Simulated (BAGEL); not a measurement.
**A workflow on singlet CaF+**

We compute a single-point energy (HF/def2-TZVPP), then the energy (NEVPT2(2,2)/def2-TZVPP) of singlet CaF+. 

The results are computed with BAGEL 1.2.2.

**Experimental background.**

CaF is a diatomic radical with a ²Σ⁺ ground state. Millimetre and submillimetre absorption by the gas, made by reacting metal vapour with fluorine atoms, gives a compiled rotational constant B₀ of 10.2675 GHz for the main isotopologue [7]. This constant includes zero-point vibration; the equilibrium constant is larger by roughly 0.04 GHz. A compiled equilibrium bond length of 1.967 Å from ultraviolet spectroscopy [4] is too long, by roughly 0.015 Å, to agree with this rotational constant.

Compiled energies for separation into Ca and F are 125 kcal/mol [6] and 127 kcal/mol [5]. Zero-point energy places the dissociation energy at 0 K roughly 0.8 kcal/mol below the depth of the potential well. The compiled enthalpy of formation of the gas is −65.0 kcal/mol at 298.15 K and −64.76 kcal/mol at 0 K [1].

The compiled electronic g-values, expressed as differences from 2, are (20 ± 5) × 10⁻⁴ parallel to the axis and (0 ± 10) × 10⁻⁴ perpendicular to it [3]; they probably come from molecules isolated in a solid matrix, not from the free gas. Because the reference is 2, the parallel value agrees with that of the free electron.

In the lowest level of A ²Π₁/₂ (v′ = 0), the ¹⁹F hyperfine interval between F = 1 and F = 0 is 4.8 ± 1.1 MHz, obtained by fitting a model to laser-induced fluorescence measured over a range of intensities in a pulsed supersonic beam [2].

Sources

[1] a printed reference work, on thermochemical properties of cadmium and calcium compounds
[2] "Lifetime of the A(v'=0) state and Franck-Condon factor of the A-X(0-0) transition of CaF measured by the saturation of laser-induced fluorescence" (2008, arXiv:0809.1150)
[3] a printed reference work, on relativistic calculation of molecular electronic g-tensors
[4] a printed reference work, on gas-phase structures of small inorganic molecules
[5] a printed reference work, on bond energies and atomization of binary compounds
[6] a printed reference work, on flame atomization and dissociation of metal compounds
[7] a printed reference work, on millimeter-wave rotational spectroscopy of metal-containing small molecules

The runs below aren't set against these values.

### 1 The molecule

CaF+ has 2 atoms, charge +1, and is taken as a singlet. As SMILES of the parent species, `[F][Ca]`. Geometry: a GFN2-xTB relaxation, a rough one for these elements and not checked as a minimum. That shape belongs to the parent species and isn't relaxed for this state.

Bond lengths: F1–Ca2 1.853 Å.

### 2 The energy at HF/def2-TZVPP (density fitting with tzvpp-jkfit) (run 1)

Contents of hf.json:

```json
{ "bagel": [

{
  "title": "molecule",
  "basis": "tzvpp",
  "df_basis": "tzvpp-jkfit",
  "angstrom": true,
  "geometry": [
    { "atom": "F", "xyz": [       0.000000,       0.000000,       0.000000 ] },
    { "atom": "Ca", "xyz": [       0.000000,       0.000000,       1.852950 ] }
  ]
},

{
  "title": "hf",
  "charge": 1
},

{
  "title": "print",
  "file": "orbitals.molden",
  "orbitals": true
}

]}
```

The run is started by

```console
$ BAGEL_NUM_THREADS=1 BAGEL hf.json > hf.out
```

Output:

```text
* using 1 threads per process

  ===============================================================
  ===============================================================

  *** Geometry ***

  { "atom" : "F", "xyz" : [      0.000000,      0.000000,      0.000000 ] },
  { "atom" : "Ca", "xyz" : [      0.000000,      0.000000,      3.501568 ] },

  Number of auxiliary basis functions:      237

  Since a DF basis is specified, we compute 2- and 3-index integrals:
    o Being stored without compression. Storage requirement is 0.009 GB

  Number of basis functions:       67
  Number of electrons      :       29

    * METHOD: MOLECULE                             0.06

  *** RHF ***

  === Nuclear Repulsion ===
    51.4055413911

      * DIIS with orbital gradients will be used.

  === RHF iteration (tzvpp) ===
      0       -775.88123839          0.03276499           0.01
      1       -775.95224316          0.02976515           0.01
      2       -776.09908593          0.00081783           0.01
      3       -776.09937541          0.00019613           0.01
      4       -776.09939876          0.00005727           0.01
      5       -776.09940050          0.00001311           0.01
      6       -776.09940063          0.00000396           0.01
      7       -776.09940063          0.00000152           0.01
      8       -776.09940063          0.00000054           0.01
      9       -776.09940064          0.00000012           0.01
     10       -776.09940064          0.00000002           0.01
     11       -776.09940064          0.00000001           0.01
    * SCF iteration converged.

    * Permanent dipole moment:
           (    0.000000,    -0.000000,    -3.536650) a.u.

    * METHOD: HF                                   0.22

    * METHOD: PRINT                                0.01

  ===============================================================
```

Wall time 0.42 s (1 thread of Arm Neoverse V1, shared host).

### 3 The energy at NEVPT2(2,2)/def2-TZVPP (density fitting with tzvpp-jkfit, 3 states averaged) (run 2)

Contents of nevpt2.json:

```json
{ "bagel" : [

{
  "title" : "molecule",
  "basis" : "tzvpp",
  "df_basis" : "tzvpp-jkfit",
  "angstrom" : "true",
  "geometry" : [
    { "atom" : "F", "xyz" : [       0.000000,       0.000000,       0.000000 ] },
    { "atom" : "Ca", "xyz" : [       0.000000,       0.000000,       1.852950 ] }
  ]
},

{
  "title" : "hf",
  "charge" : 1
},

{
  "title" : "nevpt2",
  "nstate" : 3,
  "nact" : 2,
  "nclosed" : 13,
  "charge" : 1,
  "nspin" : 0,
  "active" : [12, 15],
  "maxiter" : 200,
  "natocc" : "true",
  "ncore" : 6
}

]}
```

The run is started by

```console
$ BAGEL_NUM_THREADS=1 BAGEL nevpt2.json > nevpt2.out
```

Output:

```text
* using 1 threads per process

  ===============================================================
  ===============================================================

  *** Geometry ***

  { "atom" : "F", "xyz" : [      0.000000,      0.000000,      0.000000 ] },
  { "atom" : "Ca", "xyz" : [      0.000000,      0.000000,      3.501568 ] },

  Number of auxiliary basis functions:      237

  Since a DF basis is specified, we compute 2- and 3-index integrals:
    o Being stored without compression. Storage requirement is 0.009 GB

  Number of basis functions:       67
  Number of electrons      :       29

    * METHOD: MOLECULE                             0.06

  *** RHF ***

  === Nuclear Repulsion ===
    51.4055413911

      * DIIS with orbital gradients will be used.

  === RHF iteration (tzvpp) ===
      0       -775.88123839          0.03276499           0.01
      1       -775.95224316          0.02976515           0.01
      2       -776.09908593          0.00081783           0.01
      3       -776.09937541          0.00019613           0.01
      4       -776.09939876          0.00005727           0.01
      5       -776.09940050          0.00001311           0.01
      6       -776.09940063          0.00000396           0.01
      7       -776.09940063          0.00000152           0.01
      8       -776.09940063          0.00000054           0.01
      9       -776.09940064          0.00000012           0.01
     10       -776.09940064          0.00000002           0.01
     11       -776.09940064          0.00000001           0.01
    * SCF iteration converged.

    * Permanent dipole moment:
           (    0.000000,    -0.000000,    -3.536650) a.u.

    * METHOD: HF                                   0.21

    * freezing 6 orbitals
  ---------------------------
      CASSCF calculation
  ---------------------------

    ==== Active orbitals : =====
         Orbital 12
         Orbital 15
    ============================

    * nstate   :      3
    * nclosed  :     13
    * nact     :      2
    * nvirt    :     52
  === CASSCF iteration (tzvpp) ===

    * Using the second-order algorithm

      0  0      -776.09940313     5.40e-02      0.00
      0  1      -775.72940438     0.00e+00      0.00
      0  2      -774.66496774     0.00e+00      0.00

      1  0      -776.02271956     4.61e-03      0.08
      1  1      -775.84016860     0.00e+00      0.08
      1  2      -775.12994642     0.00e+00      0.08

      2  0      -776.01077737     2.28e-04      0.08
      2  1      -775.84523114     0.00e+00      0.08
      2  2      -775.15505189     0.00e+00      0.08

      3  0      -776.01069296     1.32e-06      0.08
      3  1      -775.84475642     0.00e+00      0.08
      3  2      -775.15567768     0.00e+00      0.08

      4  0      -776.01069209     1.77e-10      0.07
      4  1      -775.84475493     0.00e+00      0.07
      4  2      -775.15568004     0.00e+00      0.07

    * Second-order optimization converged. *

     guess   0:   closed 1.                   open ..
     guess   1:   closed ..                   open 11
     guess   2:   closed .1                   open ..

  === FCI iteration ===

      0  0 *    -776.01069209     1.97e-16      0.00
      0  1 *    -775.84475493     3.96e-16      0.00
      0  2 *    -775.15568004     3.24e-16      0.00

     * ci vector, state   0, <S^2> = 0.0000
       2.    -0.8942228047
       ab     0.3081918886
       ba     0.3081918886
       .2    -0.1019857591

     * ci vector, state   1, <S^2> = 0.0000
       ab    -0.5698681200
       ba    -0.5698681200
       2.    -0.4382092206
       .2     0.3980870892

     * ci vector, state   2, <S^2> = 0.0000
       .2     0.9116608878
       ab     0.2833162290
       ba     0.2833162290
       2.     0.0913140431

  === DF-NEVPT2 calculation ===

    * 3-index integral transformation done
    * assembly done

      NEVPT2 state 0 correlation energy:   -0.5557578470      0.07

          (+0)     -0.2896182887
          (+0)'    -0.1147046989
          (+1)     -0.0061002628
          (+1)'    -0.0004729425
          (+2)     -0.0001216289
          (-1)     -0.1154096976
          (-1)'    -0.0109585408
          (-2)     -0.0183717869

      NEVPT2 state 0 total energy:       -776.5664499372

    * METHOD: NEVPT2                               0.44

  ===============================================================
```

Run time: 0.86 s. Hardware: 1 thread of Arm Neoverse V1, shared host.

### 4 Summary of results

| quantity | value |
| --- | --- |
| run 1, HF/def2-TZVPP: total energy | -776.09940 Eh |
| run 1, HF/def2-TZVPP: HOMO energy | -19.84 eV |
| run 1, HF/def2-TZVPP: LUMO energy | -5.36 eV |
| run 1, HF/def2-TZVPP: HOMO–LUMO gap | 14.49 eV |
| run 2, NEVPT2(2,2)/def2-TZVPP: energy of root 0 | -776.56645 Eh |
